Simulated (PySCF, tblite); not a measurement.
# SO2: changes of charge, electronic excitations, EPR parameters, part 1 of 2

What do calculations give for the changes of charge, electronic excitations, EPR parameters of SO2 (`O=S=O`)?

Programs: tblite 0.8.0 and PySCF 2.14.0, with routines of our own; each step states its level. All values are computed. Atoms count from 0.

**Experimental background.**

In its ground state SO$_2$ is a bent molecule with two equivalent, short S–O bonds of multiple-bond character, whose motions are a symmetric stretch $\nu_1$, a bend $\nu_2$ and an antisymmetric stretch $\nu_3$.

For the ground state, FTIR absorption of 1000 µL/L SO$_2$ in SF$_6$ at about atmospheric pressure has its characteristic peak at $1360$ cm$^{-1}$ [2]. The source calls this the symmetrical stretch [2], but the position is that of $\nu_3$; $\nu_1$ lies well below it. The monomer in its stable site in solid argon at 10 K has $\nu_3$ at $1355.0$ cm$^{-1}$ [3], and the small difference may come from the matrix.

Most of the values here are for the excited $\tilde{C}\,^1B_2$ state. Its 0–0 origin, from rotationally resolved UV spectra of earlier work, is $42573.450 \pm 0.004$ cm$^{-1}$ (uncertainties for this state are $2\sigma$) [1]. This origin includes the change in zero-point energy, which puts it roughly 700 cm$^{-1}$ below the difference between the potential minima. The same earlier work gives $\nu_2 = 377.483 \pm 0.004$ cm$^{-1}$, and a Coriolis-deperturbed fit based on earlier data gives $\nu_1 = 960.047 \pm 0.019$ cm$^{-1}$ [1].

IR-UV double resonance fluorescence in a supersonic jet places the $\nu_3$ fundamental at $212.576 \pm 0.006$ cm$^{-1}$ and the deperturbed levels $(0,0,3)$ and $(0,0,5)$ at $890.943 \pm 0.011$ and $1595.795 \pm 0.013$ cm$^{-1}$ [1]. The step from one to three quanta is thus 678 cm$^{-1}$, more than three times the fundamental, so no harmonic ladder describes this mode. Combination levels include $(0,1,1)$ at $582.196 \pm 0.010$ cm$^{-1}$, also deperturbed, and $(1,0,1)$ at $1261.311 \pm 0.007$ cm$^{-1}$ [1].

The effective rotational constants of the $\tilde{C}$ zero-point level, again from earlier work, are $A = 1.15050 \pm 0.00009$, $B = 0.34751 \pm 0.00005$ and $C = 0.26537 \pm 0.00004$ cm$^{-1}$ [1]. With one quantum of $\nu_3$ they become $1.1474 \pm 0.0016$, $0.3444 \pm 0.0005$ and $0.2614 \pm 0.0004$ cm$^{-1}$ [1].

In the absorption band between 190 and 220 nm, trace SO$_2$ in SF$_6$ has a peak at $205.79$ nm, located from the common zero of first-derivative spectra taken with an excimer lamp [4]. It is a single vibronic feature and not a vertical excitation energy.

Double ionisation of an effusive jet by $40.81$ eV photons, followed by electron and ion coincidences, yields O$_2^+$ + S$^+$ with an onset at about $35.3$ eV and peak intensity at about $36.2$ eV [5]. The channel arises from dication states in the region of $^3B_1$, $^1B_1$ and $^1B_2$, and its onset is well above the thermodynamic threshold for ground-state products [5].

Sources

[1] "Observation of b$_2$ symmetry vibrational levels of the SO$_2$ $\tilde{\mbox{C}}$ $^1$B$_2$ state: Vibrational level staggering, Coriolis interactions, and rotation-vibration constants" (2016, arXiv:1604.06817)
[2] "Electrochemical and Infrared Absorption Spectroscopy Detection of SF6 Decomposition Products" (2017, doi:10.3390/s17112627)
[3] "Structure and IR Spectroscopic Properties of HNCO Complexes with SO2 Isolated in Solid Argon" (2021, doi:10.3390/molecules26216441)
[4] "Application of Excimer Lamp in Quantitative Detection of SF6 Decomposition Component SO2" (2021, doi:10.3390/s21248165)
[5] "Abiotic molecular oxygen production -- ionic pathway from sulphur dioxide" (2021, arXiv:2108.12672)

Compared below:

A printed reference work, monograph reports, for the gas of O2S: ionisation energy 12.5 eV (vertical).

NIST CCCBDB values in ase.data.cccbdb_ip reports, for the gas of O2S: ionisation energy 12.35 eV (adiabatic).

The runs below are set against these values where they give the same quantity.

## 1. The starting structure

3 atoms, charge 0, multiplicity 1; geometry from: start built from the parent or by distance geometry.

## 2. Geometry optimisation with GFN2-xTB

Job settings and geometry (Å):

```
{"job": {"kind": "relax", "xc": "GFN2-xTB", "basis": "xTB"}, "charge": 0, "multiplicity": 1}
O     -1.320000     0.056400    -0.005300
S     -0.011100     0.005300    -0.023000
O      1.354000    -0.066700     0.003200
```

Started as:

```
OMP_NUM_THREADS=1 python redox_run.py task.json out
```

This one command runs all jobs of the session in turn.

The program printed:

```text
step      E/eV     max force
  0    -305.32014   13.927
  1    -306.30228    7.046
  2    -306.60477    2.812
  3    -306.83182    3.492
  4    -307.94387   11.792
  5    -308.77020   10.536
  6    -309.00322    4.812
  7    -309.23323    2.881
  8    -309.31792    1.034
  9    -309.32445    0.309
 10    -309.32508    0.013
 11    -309.32508    0.001
```

The steps of the relaxation:

| step | energy from step 0 (eV) | largest force (eV/Å) |
| --- | --- | --- |
| 0 | 0.0000 | 13.9268 |
| 1 | -0.9821 | 7.0463 |
| 2 | -1.2846 | 2.8119 |
| 3 | -1.5117 | 3.4922 |
| 4 | -2.6237 | 11.7924 |
| 5 | -3.4501 | 10.5359 |
| 6 | -3.6831 | 4.8117 |
| 7 | -3.9131 | 2.8807 |
| 8 | -3.9978 | 1.0336 |
| 9 | -4.0043 | 0.3086 |
| 10 | -4.0049 | 0.0127 |
| 11 | -4.0049 | 0.0014 |

Distances of close pairs at the start and the end, largest changes first:

| bond | before (Å) | after (Å) | change (Å) |
| --- | --- | --- | --- |
| O0–S1 | 1.310 | 1.434 | +0.124 |
| S1–O2 | 1.367 | 1.434 | +0.067 |

The end geometry stands in the next job.

## 3. Vibrational analysis with GFN2-xTB

Job settings and geometry (Å):

```
{"job": {"kind": "ir", "xc": "GFN2-xTB", "basis": "xTB"}, "charge": 0, "multiplicity": 1}
O     -1.198073    -0.072718     0.291210
S     -0.013836     0.193043    -0.472884
O      1.234870    -0.125401     0.156568
```

The program printed:

```text
mode    cm-1     km/mol
  1     496.6     76.49
  2    1166.4     87.88
  3    1262.1    467.53
ZPE 17.496  H(298)-E 28.091  G(298)-E -46.039 kJ/mol  S 248.63 J/(mol K)
```

Which atoms move in the most intense modes:

| cm⁻¹ | km/mol | atoms |
| --- | --- | --- |
| 497 | 76.5 | O0 37 %, O2 37 %, S1 27 % |
| 1166 | 87.9 | O0 38 %, O2 38 %, S1 23 % |
| 1262 | 467.5 | S1 42 %, O2 29 %, O0 29 % |

## 4. Optimising the geometry at PBE0-D3(BJ)/ma-def2-SVP

Job settings and geometry (Å):

```
{"job": {"xc": "PBE0", "basis": "ma-def2-SVP", "d3": "d3bj", "grid": 1, "kind": "geom"}, "charge": 0, "multiplicity": 1}
O     -1.198073    -0.072718     0.291210
S     -0.013836     0.193043    -0.472884
O      1.234870    -0.125401     0.156568
```

The program printed:

```text
step   0  E = -548.06241682  max force = 0.030038
step   1  E = -548.06393979  max force = 0.003572
step   2  E = -548.06396140  max force = 0.000448
step   3  E = -548.06396532  max force = 0.000541
step   4  E = -548.06397412  max force = 0.001526
step   5  E = -548.06398382  max force = 0.001019
step   6  E = -548.06399892  max force = 0.000865
step   7  E = -548.06400007  max force = 0.000672
step   8  E = -548.06400043  max force = 0.000064
optimisation converged
```

Run time: 5.6 s. Hardware: 1 thread of Arm Neoverse V1, shared host.

The steps of the relaxation:

| step | energy from step 0 (eV) | largest force component (eV/Å) |
| --- | --- | --- |
| 0 | 0.0000 | 1.5446 |
| 1 | -0.0414 | 0.1837 |
| 2 | -0.0420 | 0.0230 |
| 3 | -0.0421 | 0.0278 |
| 4 | -0.0424 | 0.0785 |
| 5 | -0.0426 | 0.0524 |
| 6 | -0.0431 | 0.0445 |
| 7 | -0.0431 | 0.0346 |
| 8 | -0.0431 | 0.0033 |

Close pairs (by a distance rule), those that changed most:

| bond | before (Å) | after (Å) | change (Å) |
| --- | --- | --- | --- |
| S1–O2 | 1.434 | 1.456 | +0.022 |
| O0–S1 | 1.434 | 1.456 | +0.022 |

The end geometry stands in the next job.

| at the end point | value |
| --- | --- |
| point group (found at 0.08 Å tolerance) | C2v |
| rotational constants (GHz, main isotopes) | 56.213, 10.140, 8.591 |
| dipole moment (D) | 1.98 |

## 5. Harmonic vibrations (SO₂): PBE0-D3(BJ)/ma-def2-SVP

Job settings and geometry (Å):

```
{"job": {"xc": "PBE0", "basis": "ma-def2-SVP", "d3": "d3bj", "grid": 2, "kind": "hessian"}, "charge": 0, "multiplicity": 1}
O     -1.240359    -0.076614     0.229816
S      0.008113     0.148582    -0.484822
O      1.255978    -0.076623     0.230954
```

The program printed:

```text
coarse grid: 3800 points
cycle   1  E = -547.8201923569  dE =  7.815e-01  |g| = 9.244e-01  |ddm| = 2.356e+00
cycle   2  E = -547.3202018342  dE =  5.000e-01  |g| = 1.833e+00  |ddm| = 2.227e+00
cycle   3  E = -547.9968934446  dE = -6.767e-01  |g| = 3.966e-02  |ddm| = 1.536e+00
cycle   4  E = -547.9972184662  dE = -3.250e-04  |g| = 1.869e-02  |ddm| = 6.350e-02
cycle   5  E = -547.9972905970  dE = -7.213e-05  |g| = 2.736e-03  |ddm| = 1.647e-02
cycle   6  E = -547.9972919093  dE = -1.312e-06  |g| = 1.862e-03  |ddm| = 4.542e-03
final grid: 34168 points
cycle   7  E = -548.0639100716  dE = -2.165e-06  |g| = 8.186e-03  |ddm| = 2.409e-02
cycle   8  E = -548.0638471286  dE =  6.294e-05  |g| = 1.946e-02  |ddm| = 1.922e-02
cycle   9  E = -548.0639207508  dE = -7.362e-05  |g| = 3.545e-03  |ddm| = 1.516e-02
cycle  10  E = -548.0639230883  dE = -2.338e-06  |g| = 9.423e-04  |ddm| = 2.944e-03
cycle  11  E = -548.0639232776  dE = -1.893e-07  |g| = 3.886e-05  |ddm| = 8.995e-04
cycle  12  E = -548.0639232779  dE = -3.470e-10  |g| = 6.885e-06  |ddm| = 5.174e-05
cycle  13  E = -548.0639232779  dE = -1.569e-11  |g| = 1.518e-06  |ddm| = 1.463e-05
converged SCF energy = -548.0639232779

mode    cm-1
  1     518.5
  2    1182.2
  3    1357.9
ZPE 18.294  H(298)-E 28.834  G(298)-E -45.298 kJ/mol  S 248.64 J/(mol K)
```

Run time: 9 s. Hardware: 1 thread of Arm Neoverse V1, shared host; peak memory 0.65 GiB.

Zero-point energy 18.29 kJ/mol (xTB gave 17.50).

## 6. Single point (SO₂): wB97X-D3(BJ)/ma-def2-TZVP

Geometry: PBE0-D3(BJ)/ma-def2-SVP.

Job settings and geometry (Å):

```
{"job": {"kind": "sp", "xc": "wB97X", "basis": "ma-def2-TZVP", "d3": "d3bj", "grid": 2}, "charge": 0, "multiplicity": 1}
O     -1.240359    -0.076614     0.229816
S      0.008113     0.148582    -0.484822
O      1.255978    -0.076623     0.230954
```

The program printed:

```text
coarse grid: 3800 points
cycle   1  E = -548.5519192565  dE =  6.828e-01  |g| = 9.283e-01  |ddm| = 1.753e+00
cycle   2  E = -548.4359907031  dE =  1.159e-01  |g| = 1.291e+00  |ddm| = 1.148e+00
cycle   3  E = -548.7179336120  dE = -2.819e-01  |g| = 4.598e-02  |ddm| = 6.284e-01
cycle   4  E = -548.7183483814  dE = -4.148e-04  |g| = 1.224e-02  |ddm| = 4.194e-02
cycle   5  E = -548.7183995153  dE = -5.113e-05  |g| = 2.671e-03  |ddm| = 1.238e-02
cycle   6  E = -548.7184027233  dE = -3.208e-06  |g| = 7.493e-04  |ddm| = 4.521e-03
final grid: 34168 points
cycle   7  E = -548.7286786469  dE = -1.406e-05  |g| = 4.529e-03  |ddm| = 1.377e-02
cycle   8  E = -548.7286775355  dE =  1.111e-06  |g| = 5.014e-03  |ddm| = 3.811e-03
cycle   9  E = -548.7286814330  dE = -3.897e-06  |g| = 6.443e-04  |ddm| = 2.329e-03
cycle  10  E = -548.7286814989  dE = -6.593e-08  |g| = 1.124e-04  |ddm| = 4.256e-04
cycle  11  E = -548.7286814995  dE = -6.057e-10  |g| = 1.080e-04  |ddm| = 1.115e-04
cycle  12  E = -548.7286815016  dE = -2.070e-09  |g| = 1.154e-05  |ddm| = 5.578e-05
converged SCF energy = -548.7286815016
```

Run time: 1.4 s. Hardware: 1 thread of Arm Neoverse V1, shared host.

## 7. Single point (SO₂+ (doublet)): wB97X-D3(BJ)/ma-def2-TZVP

Geometry: PBE0-D3(BJ)/ma-def2-SVP, that of another charge or spin state.

Job settings and geometry (Å):

```
{"job": {"kind": "sp", "xc": "wB97X", "basis": "ma-def2-TZVP", "d3": "d3bj", "grid": 2}, "charge": 1, "multiplicity": 2}
O     -1.240359    -0.076614     0.229816
S      0.008113     0.148582    -0.484822
O      1.255978    -0.076623     0.230954
```

The program printed:

```text
final grid: 34168 points
cycle   1  E = -548.2635612814  dE = -6.980e-11  |g| = 4.191e-06  |ddm| = 8.995e-06
converged SCF energy = -548.2635612814
```

Wall time 6.3 s (1 thread of Arm Neoverse V1, shared host).

## 8. Optimising the geometry with GFN2-xTB

This step treats SO₂+ (doublet), labelled `O=[S+]=O` (the label fixes atoms and charge, not where charge and spin sit).

Job settings and geometry (Å):

```
{"job": {"kind": "relax", "xc": "GFN2-xTB", "basis": "xTB"}, "charge": 1, "multiplicity": 2}
O     -1.224100    -0.082700     0.224500
S     -0.002600     0.157200    -0.507800
O      1.273400    -0.084200     0.234100
```

The program printed:

```text
step      E/eV     max force
  0    -293.09091    3.984
  1    -293.32980    0.765
  2    -293.34382    0.512
  3    -293.36629    0.385
  4    -293.36687    0.246
  5    -293.36724    0.003
```

Along the way:

| step | energy from step 0 (eV) | largest force (eV/Å) |
| --- | --- | --- |
| 0 | 0.0000 | 3.9835 |
| 1 | -0.2389 | 0.7652 |
| 2 | -0.2529 | 0.5120 |
| 3 | -0.2754 | 0.3854 |
| 4 | -0.2760 | 0.2460 |
| 5 | -0.2763 | 0.0032 |

Close pairs (by a distance rule), those that changed most:

| bond | before (Å) | after (Å) | change (Å) |
| --- | --- | --- | --- |
| S1–O2 | 1.496 | 1.409 | -0.086 |
| O0–S1 | 1.444 | 1.409 | -0.035 |

The end geometry stands in the next job.

## 9. Infrared spectrum with GFN2-xTB

Job settings and geometry (Å):

```
{"job": {"kind": "ir", "xc": "GFN2-xTB", "basis": "xTB"}, "charge": 1, "multiplicity": 2}
O     -1.244155    -0.069520     0.184038
S      0.015434     0.127537    -0.416858
O      1.275414    -0.067748     0.183662
```

The program printed:

```text
mode    cm-1     km/mol
  1     408.7     91.42
  2    1122.8     25.75
  3    1275.2    148.56
ZPE 16.788  H(298)-E 27.586  G(298)-E -48.252 kJ/mol  S 254.36 J/(mol K)
```

Which atoms move in the most intense modes:

| cm⁻¹ | km/mol | atoms |
| --- | --- | --- |
| 409 | 91.4 | S1 34 %, O2 33 %, O0 33 % |
| 1123 | 25.8 | O0 42 %, O2 42 %, S1 16 % |
| 1275 | 148.6 | S1 44 %, O2 28 %, O0 28 % |

## 10. Geometry optimisation at PBE0-D3(BJ)/ma-def2-SVP

This step treats SO₂+ (doublet), labelled `O=[S+]=O` (the label fixes atoms and charge, not where charge and spin sit).

Job settings and geometry (Å):

```
{"job": {"xc": "PBE0", "basis": "ma-def2-SVP", "d3": "d3bj", "grid": 1, "kind": "geom"}, "charge": 1, "multiplicity": 2}
O     -1.244155    -0.069520     0.184038
S      0.015434     0.127537    -0.416858
O      1.275414    -0.067748     0.183662
```

The program printed:

```text
step   0  E = -547.60543449  max force = 0.048389
step   1  E = -547.60912676  max force = 0.006641
step   2  E = -547.60921321  max force = 0.000900
step   3  E = -547.60921702  max force = 0.000123
optimisation converged
```

Wall time 4 s (1 thread of Arm Neoverse V1, shared host).

Step by step:

| step | energy from step 0 (eV) | largest force component (eV/Å) |
| --- | --- | --- |
| 0 | 0.0000 | 2.4883 |
| 1 | -0.1005 | 0.3415 |
| 2 | -0.1028 | 0.0463 |
| 3 | -0.1029 | 0.0063 |

Distances of close pairs at the start and the end, largest changes first:

| bond | before (Å) | after (Å) | change (Å) |
| --- | --- | --- | --- |
| S1–O2 | 1.409 | 1.442 | +0.032 |
| O0–S1 | 1.409 | 1.442 | +0.032 |

The final coordinates are the input of the step that follows.

| at the end point | value |
| --- | --- |
| point group (found at 0.08 Å tolerance) | C2v |
| rotational constants (GHz, main isotopes) | 88.776, 9.174, 8.314 |
| ⟨S²⟩ | 0.758 |

## 11. Harmonic vibrations (SO₂+ (doublet), O=[S+]=O): PBE0-D3(BJ)/ma-def2-SVP

Job settings and geometry (Å):

```
{"job": {"xc": "PBE0", "basis": "ma-def2-SVP", "d3": "d3bj", "grid": 2, "kind": "hessian"}, "charge": 1, "multiplicity": 2}
O     -1.296865    -0.064627     0.175378
S      0.015076     0.115489    -0.394290
O      1.327741    -0.062141     0.174485
```

The program printed:

```text
coarse grid: 3800 points
cycle   1  E = -547.3484170330  dE =  1.304e+00  |g| = 6.257e-01  |ddm| = 1.715e+00
cycle   2  E = -546.8297553345  dE =  5.187e-01  |g| = 1.308e+00  |ddm| = 1.684e+00
cycle   3  E = -547.5399124375  dE = -7.102e-01  |g| = 7.023e-02  |ddm| = 1.062e+00
cycle   4  E = -547.5419817799  dE = -2.069e-03  |g| = 2.485e-02  |ddm| = 9.792e-02
cycle   5  E = -547.5422855951  dE = -3.038e-04  |g| = 3.660e-03  |ddm| = 2.328e-02
cycle   6  E = -547.5423116157  dE = -2.602e-05  |g| = 8.259e-04  |ddm| = 1.172e-02
cycle   7  E = -547.5423124710  dE = -8.553e-07  |g| = 1.420e-03  |ddm| = 2.793e-03
final grid: 34168 points
cycle   8  E = -547.6092780600  dE =  2.163e-07  |g| = 6.194e-03  |ddm| = 1.679e-02
cycle   9  E = -547.6091262308  dE =  1.518e-04  |g| = 2.013e-02  |ddm| = 1.766e-02
cycle  10  E = -547.6092913605  dE = -1.651e-04  |g| = 2.379e-03  |ddm| = 1.444e-02
cycle  11  E = -547.6092933364  dE = -1.976e-06  |g| = 7.723e-04  |ddm| = 1.994e-03
cycle  12  E = -547.6092936004  dE = -2.640e-07  |g| = 6.603e-05  |ddm| = 7.451e-04
cycle  13  E = -547.6092936085  dE = -8.155e-09  |g| = 2.870e-05  |ddm| = 1.464e-04
cycle  14  E = -547.6092936109  dE = -2.348e-09  |g| = 6.210e-06  |ddm| = 1.063e-04
cycle  15  E = -547.6092936110  dE = -1.226e-10  |g| = 1.965e-06  |ddm| = 2.474e-05
cycle  16  E = -547.6092936110  dE = -6.139e-12  |g| = 4.109e-07  |ddm| = 4.373e-06
converged SCF energy = -547.6092936110

mode    cm-1
  1     411.3
  2    1117.6
  3    1229.6
ZPE 16.499  H(298)-E 27.299  G(298)-E -48.572 kJ/mol  S 254.47 J/(mol K)
```

Run time: 15 s. Hardware: 1 thread of Arm Neoverse V1, shared host; peak memory 0.69 GiB.

Zero-point energy 16.50 kJ/mol (xTB gave 16.79).

## 12. Single point (SO₂): wB97X-D3(BJ)/ma-def2-TZVP

Geometry: PBE0-D3(BJ)/ma-def2-SVP, that of another charge or spin state.

Job settings and geometry (Å):

```
{"job": {"kind": "sp", "xc": "wB97X", "basis": "ma-def2-TZVP", "d3": "d3bj", "grid": 2}, "charge": 0, "multiplicity": 1}
O     -1.296865    -0.064627     0.175378
S      0.015076     0.115489    -0.394290
O      1.327741    -0.062141     0.174485
```

The program printed:

```text
coarse grid: 3800 points
cycle   1  E = -548.5613827332  dE =  7.311e-01  |g| = 8.898e-01  |ddm| = 1.829e+00
cycle   2  E = -548.4725078854  dE =  8.887e-02  |g| = 1.198e+00  |ddm| = 1.078e+00
cycle   3  E = -548.7111850405  dE = -2.387e-01  |g| = 4.530e-02  |ddm| = 5.836e-01
cycle   4  E = -548.7115979695  dE = -4.129e-04  |g| = 1.110e-02  |ddm| = 4.112e-02
cycle   5  E = -548.7116521973  dE = -5.423e-05  |g| = 2.869e-03  |ddm| = 1.470e-02
cycle   6  E = -548.7116567688  dE = -4.572e-06  |g| = 9.086e-04  |ddm| = 5.777e-03
final grid: 34168 points
cycle   7  E = -548.7218928463  dE = -1.419e-05  |g| = 4.427e-03  |ddm| = 1.476e-02
cycle   8  E = -548.7218920381  dE =  8.083e-07  |g| = 4.788e-03  |ddm| = 3.835e-03
cycle   9  E = -548.7218955467  dE = -3.509e-06  |g| = 6.354e-04  |ddm| = 2.208e-03
cycle  10  E = -548.7218956159  dE = -6.921e-08  |g| = 7.524e-05  |ddm| = 4.553e-04
cycle  11  E = -548.7218956197  dE = -3.810e-09  |g| = 2.485e-05  |ddm| = 1.935e-04
converged SCF energy = -548.7218956197
```

It took 1.2 s on 1 thread of Arm Neoverse V1, shared host.

## 13. Single point (SO₂+ (doublet), O=[S+]=O): wB97X-D3(BJ)/ma-def2-TZVP

Geometry: PBE0-D3(BJ)/ma-def2-SVP.

Job settings and geometry (Å):

```
{"job": {"kind": "sp", "xc": "wB97X", "basis": "ma-def2-TZVP", "d3": "d3bj", "grid": 2}, "charge": 1, "multiplicity": 2}
O     -1.296865    -0.064627     0.175378
S      0.015076     0.115489    -0.394290
O      1.327741    -0.062141     0.174485
```

The program printed:

```text
final grid: 34168 points
cycle   1  E = -548.2618630097  dE = -3.081e-02  |g| = 1.810e-01  |ddm| = 3.346e-01
cycle   2  E = -548.2594437531  dE =  2.419e-03  |g| = 1.915e-01  |ddm| = 1.578e-01
cycle   3  E = -548.2709703830  dE = -1.153e-02  |g| = 3.789e-02  |ddm| = 9.921e-02
cycle   4  E = -548.2714772111  dE = -5.068e-04  |g| = 4.385e-03  |ddm| = 2.288e-02
cycle   5  E = -548.2715044162  dE = -2.721e-05  |g| = 1.557e-03  |ddm| = 8.066e-03
cycle   6  E = -548.2715076690  dE = -3.253e-06  |g| = 4.364e-04  |ddm| = 2.467e-03
cycle   7  E = -548.2715082227  dE = -5.537e-07  |g| = 2.099e-04  |ddm| = 9.439e-04
cycle   8  E = -548.2715083677  dE = -1.450e-07  |g| = 1.425e-04  |ddm| = 5.504e-04
cycle   9  E = -548.2715083863  dE = -1.862e-08  |g| = 9.769e-05  |ddm| = 1.716e-04
cycle  10  E = -548.2715083946  dE = -8.253e-09  |g| = 1.848e-05  |ddm| = 1.185e-04
converged SCF energy = -548.2715083946
```

Wall time 2.4 s (1 thread of Arm Neoverse V1, shared host).

## 14. Single point (SO₂− (doublet)): wB97X-D3(BJ)/ma-def2-TZVP

Geometry: PBE0-D3(BJ)/ma-def2-SVP, that of another charge or spin state.

Job settings and geometry (Å):

```
{"job": {"kind": "sp", "xc": "wB97X", "basis": "ma-def2-TZVP", "d3": "d3bj", "grid": 2}, "charge": -1, "multiplicity": 2}
O     -1.240359    -0.076614     0.229816
S      0.008113     0.148582    -0.484822
O      1.255978    -0.076623     0.230954
```

The program printed:

```text
final grid: 34168 points
cycle   1  E = -548.7625092306  dE = -2.530e-02  |g| = 1.812e-01  |ddm| = 6.499e-01
cycle   2  E = -548.7669949046  dE = -4.486e-03  |g| = 1.462e-01  |ddm| = 2.796e-01
cycle   3  E = -548.7733775086  dE = -6.383e-03  |g| = 2.927e-02  |ddm| = 1.063e-01
cycle   4  E = -548.7736836683  dE = -3.062e-04  |g| = 3.846e-03  |ddm| = 2.407e-02
cycle   5  E = -548.7737144925  dE = -3.082e-05  |g| = 1.353e-03  |ddm| = 2.723e-02
cycle   6  E = -548.7737198607  dE = -5.368e-06  |g| = 3.968e-04  |ddm| = 1.340e-02
cycle   7  E = -548.7737204543  dE = -5.936e-07  |g| = 1.486e-04  |ddm| = 4.260e-03
cycle   8  E = -548.7737205391  dE = -8.483e-08  |g| = 4.729e-05  |ddm| = 1.579e-03
cycle   9  E = -548.7737205492  dE = -1.011e-08  |g| = 2.008e-05  |ddm| = 4.923e-04
cycle  10  E = -548.7737205498  dE = -6.063e-10  |g| = 2.066e-05  |ddm| = 7.888e-05
converged SCF energy = -548.7737205498
```

Run time: 2.5 s. Hardware: 1 thread of Arm Neoverse V1, shared host.

## 15. Relaxing the molecule with GFN2-xTB

This step treats SO2− (doublet), labelled `O=[S][O-]` (the label fixes atoms and charge, not where charge and spin sit).

Job settings and geometry (Å):

```
{"job": {"kind": "relax", "xc": "GFN2-xTB", "basis": "xTB"}, "charge": -1, "multiplicity": 2}
O     -1.224100    -0.082700     0.224500
S     -0.002600     0.157200    -0.507800
O      1.273400    -0.084200     0.234100
```

The program printed:

```text
step      E/eV     max force
  0    -314.64110    3.744
  1    -314.77322    1.059
  2    -314.78771    0.239
  3    -314.78843    0.062
  4    -314.78852    0.043
  5    -314.78867    0.002
```

The steps of the relaxation:

| step | energy from step 0 (eV) | largest force (eV/Å) |
| --- | --- | --- |
| 0 | 0.0000 | 3.7442 |
| 1 | -0.1321 | 1.0587 |
| 2 | -0.1466 | 0.2385 |
| 3 | -0.1473 | 0.0618 |
| 4 | -0.1474 | 0.0428 |
| 5 | -0.1476 | 0.0024 |

Close pairs (by a distance rule), those that changed most:

| bond | before (Å) | after (Å) | change (Å) |
| --- | --- | --- | --- |
| O0–S1 | 1.444 | 1.517 | +0.072 |
| S1–O2 | 1.496 | 1.517 | +0.021 |

The next job starts from the end point, and lists it.

(Continued in part 2 of 2.)
